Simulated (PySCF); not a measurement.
**HBr (hydrogen bromide): SCS-MP2/cc-pVTZ**

What is the vertical singlet–triplet gap of HBr (hydrogen bromide) at SCS-MP2/cc-pVTZ? 

Program for the calculation: PySCF 2.14.0.

4 further runs of the same task are left out: 4 set aside as unsound or not needed. Runs told in other sessions of the task aren't counted.

**What is known from experiment.**

Compiled equilibrium bond lengths of gaseous HBr are 0.1414 nm from spectroscopy [12] and 1.4145 Å from microwave spectroscopy [14]; a bond length of 1.41 Å is also tabulated [13]. Rotational constants were obtained from infrared line positions of the gas in an absorption cell, with a grating spectrometer that fully separated the lines of the two bromine isotopes [8]. For H⁷⁹Br, B₀ is 8.3516 ± 0.0001 cm⁻¹ and B₁ is 8.1190 ± 0.0001 cm⁻¹; for H⁸¹Br they are 8.3490 ± 0.0002 and 8.1165 ± 0.0002 cm⁻¹ [8]. The derived equilibrium constant of H⁷⁹Br, Bₑ = 8.4678 ± 0.0001 cm⁻¹ [8], is the one that corresponds to a calculated minimum-energy geometry. A compiled B of 8.46 cm⁻¹ [7] lies close to this equilibrium constant and well above B₀. The same infrared study places the fundamental of H⁷⁹Br at 2558.939 ± 0.001 cm⁻¹, and the first overtone at 5027.378 cm⁻¹ for H⁷⁹Br and 5026.636 cm⁻¹ for H⁸¹Br [8]. It also quotes a third overtone of H⁷⁹Br at 9694.495 cm⁻¹ from earlier photographic work [8]. Anharmonic analysis of the band centres gives a harmonic frequency ωₑ of 2649.855 cm⁻¹ for H⁷⁹Br [8]. Anharmonicity thus lowers the fundamental by about 91 cm⁻¹, and a harmonic calculation belongs beside ωₑ. Of the compiled stretching frequencies, 2558 cm⁻¹ for the vapour [18] matches the fundamental and 2650 cm⁻¹ [12] the harmonic value.

The compiled dissociation energies are 87.5 kcal/mol at 298 K [1], 87 kcal/mol [3] and 362 kJ/mol [2], which agree to within about 4 kJ/mol. A static well depth computed without spin-orbit coupling lies higher than the dissociation energy at absolute zero for two reasons: the zero-point energy of the molecule takes away about 16 kJ/mol, and the spin-orbit stabilisation of the free bromine atom about 15 kJ/mol more. At 298 K, thermal enthalpy restores about 4 kJ/mol. The enthalpy of formation of the gas from the elements is compiled as −36.2 kJ/mol [4, 5] and as −8.66 kcal/mol [6], the same value in different units; at 298 K the reference state of bromine is the liquid, so a calculation that starts from gaseous Br₂ must also include its vaporisation. The permanent dipole moment is compiled as 2.74 × 10⁻³⁰ C m [9], 0.82 D [10] and 0.827 D [11], which agree to about one per cent. Mean polarisability volumes are 3.49 Å³ from molar refraction [16], 3.58 × 10⁻²⁴ cm³ in an older compilation [15] and 3.61 × 10⁻²⁴ cm³ [17]; 1 Å³ equals 10⁻²⁴ cm³, so these values span 0.12 Å³. For the deuterated molecule DBr, the magnitude of the ⁷⁹Br nuclear quadrupole coupling is compiled as 533 MHz [19]. Comparison with a computed electric field gradient also requires the quadrupole moment of the ⁷⁹Br nucleus.

Sources

[1] a printed reference work, on bond dissociation energies of gaseous molecules
[2] a printed reference work, on chemical bonds, bond energies and intermolecular forces
[3] a printed reference work, on electronegativity, bond polarity and oxidation numbers
[4] a printed reference work, on thermochemical and physical properties of inorganic compounds
[5] a printed reference work, on standard thermodynamic data of elements and compounds
[6] a printed reference work, on heats and free energies of formation of compounds
[7] a printed reference work, on rotational energy levels and spectroscopy of linear molecules
[8] "Infrared Spectrum of Hydrobromic Aid" (1960, doi:10.6028/jres.064A.039)
[9] a printed reference work, on preparation and properties of halogens and hydrogen halides
[10] a printed reference work, on bond lengths and dipole moments of small molecules
[11] a printed reference work, on permittivity and dipole moments of gases
[12] a printed reference work, on molecular spectroscopy data for small molecules
[13] a printed reference work, on bond energies and bond lengths of simple molecules
[14] a printed reference work, on bond lengths and angles of gas-phase inorganic molecules
[15] a printed reference work, on heats of formation and intermolecular forces of molecules
[16] a printed reference work, on dipole moments and polarizabilities of small molecules
[17] a printed reference work, on molecular dipole moments, polarizabilities and electron affinities
[18] a printed reference work, on XH stretching frequencies of simple hydrides
[19] a printed reference work, on nuclear quadrupole coupling in diatomic halides

This is context; the session makes no direct comparison.

## 1. The structure to begin with

HBr: 2 atoms, total charge 0, spin state singlet. SMILES: `Br`. The coordinates come from a GFN2-xTB relaxation.

Bond lengths: Br1–H2 1.401 Å.

## 2. A single-point energy at SCS-MP2/cc-pVTZ

Input file calc.py:

```python
# Br
from pyscf import gto, scf, mp

system = gto.M(
    atom=[
    ('Br', (-0.594900, 0.214950, -0.300840)),
    ('H', (0.594900, -0.214950, 0.300840)),
],
    verbose=3,
    basis='cc-pvtz',
    max_memory=1860,
)

mf = scf.RHF(system)
mf.conv_tol = 1e-10
mf.kernel()
if not mf.converged:
    mf = mf.newton().run(mf.mo_coeff, mf.mo_occ)

pt = mp.MP2(mf, frozen=9).run()
e_final = mf.e_tot + 1.2 * pt.e_corr_os + pt.e_corr_ss / 3
print('E(%s) = %.9f' % ('SCS-MP2', e_final))
```

Started as:

```sh
$ OMP_NUM_THREADS=1 python calc.py
```

What it wrote:

```text
converged SCF energy = -2573.04837950815
E(RMP2) = -2573.28604484096  E_corr = -0.23766533280862
E(SCS-RMP2) = -2573.27638090427  E_corr = -0.228001396116696
E(SCS-MP2) = -2573.276380904
```

Run time: 0.68 s. Hardware: 1 thread of AMD EPYC 9R45 (Zen 5), shared host; peak memory 0.13 GiB.

## 3. The triplet at the same level

Input file input.py:

```python
from pyscf import gto, scf, mp

mol = gto.Mole()
mol.atom = [
    ('Br', (-0.594900, 0.214950, -0.300840)),
    ('H', (0.594900, -0.214950, 0.300840)),
]
mol.spin = 2
mol.charge = 0
mol.verbose = 3
mol.basis = 'cc-pvtz'
mol.max_memory = 1860
mol.build()

mf = scf.UHF(mol)
mf.conv_tol = 1e-10
mf.kernel()
if not mf.converged:
    mf = mf.newton().run(mf.mo_coeff, mf.mo_occ)

pt = mp.MP2(mf, frozen=9).run()
e_final = mf.e_tot + 1.2 * pt.e_corr_os + pt.e_corr_ss / 3
print('E = %.10f Eh' % e_final)
```

Started as:

```sh
$ OMP_NUM_THREADS=1 python input.py
```

What it wrote:

```text
WARN: HOMO 0.0659845665325163 >= LUMO -0.398763054203317

converged SCF energy = -2572.82721374698  <S^2> = 2.0129143  2S+1 = 3.0085972
E(UMP2) = -2573.04183362812  E_corr = -0.214619881136345
E(SCS-UMP2) = -2573.03157243887  E_corr = -0.204358691891532
E = -2573.0315724389 Eh
```

Wall time 0.76 s (1 thread of AMD EPYC 9R45 (Zen 5), shared host); peak memory 0.13 GiB.

## 4. Outcome

At SCS-MP2/cc-pVTZ, 9 core orbitals frozen:

| quantity | value |
| --- | --- |
| singlet: total energy | -2573.27638 Eh |
| singlet: dipole moment (Hartree–Fock density) | 1.01 D |
| singlet: HOMO energy (Hartree–Fock orbitals) | -11.82 eV |
| singlet: LUMO energy (Hartree–Fock orbitals) | 3.06 eV |
| singlet: HOMO–LUMO gap (Hartree–Fock orbitals) | 14.88 eV |
| singlet: correlation energy (9 core orbitals frozen) | -228.0 mEh |
| triplet: total energy | -2573.03157 Eh |
| triplet: dipole moment (Hartree–Fock density) | 1.41 D |
| triplet: HOMO energy (Hartree–Fock orbitals) (highest over α and β) | -5.22 eV |
| triplet: LUMO energy (Hartree–Fock orbitals) (lowest over α and β) | -2.09 eV |
| triplet: correlation energy (9 core orbitals frozen) | -204.4 mEh |
| triplet: ⟨S²⟩ of the reference determinant | 2.013 |
| vertical energy of the triplet above the singlet | 6.662 eV |

What this shows: At this shape the triplet lies 6.66 eV (643 kJ/mol) above the singlet.
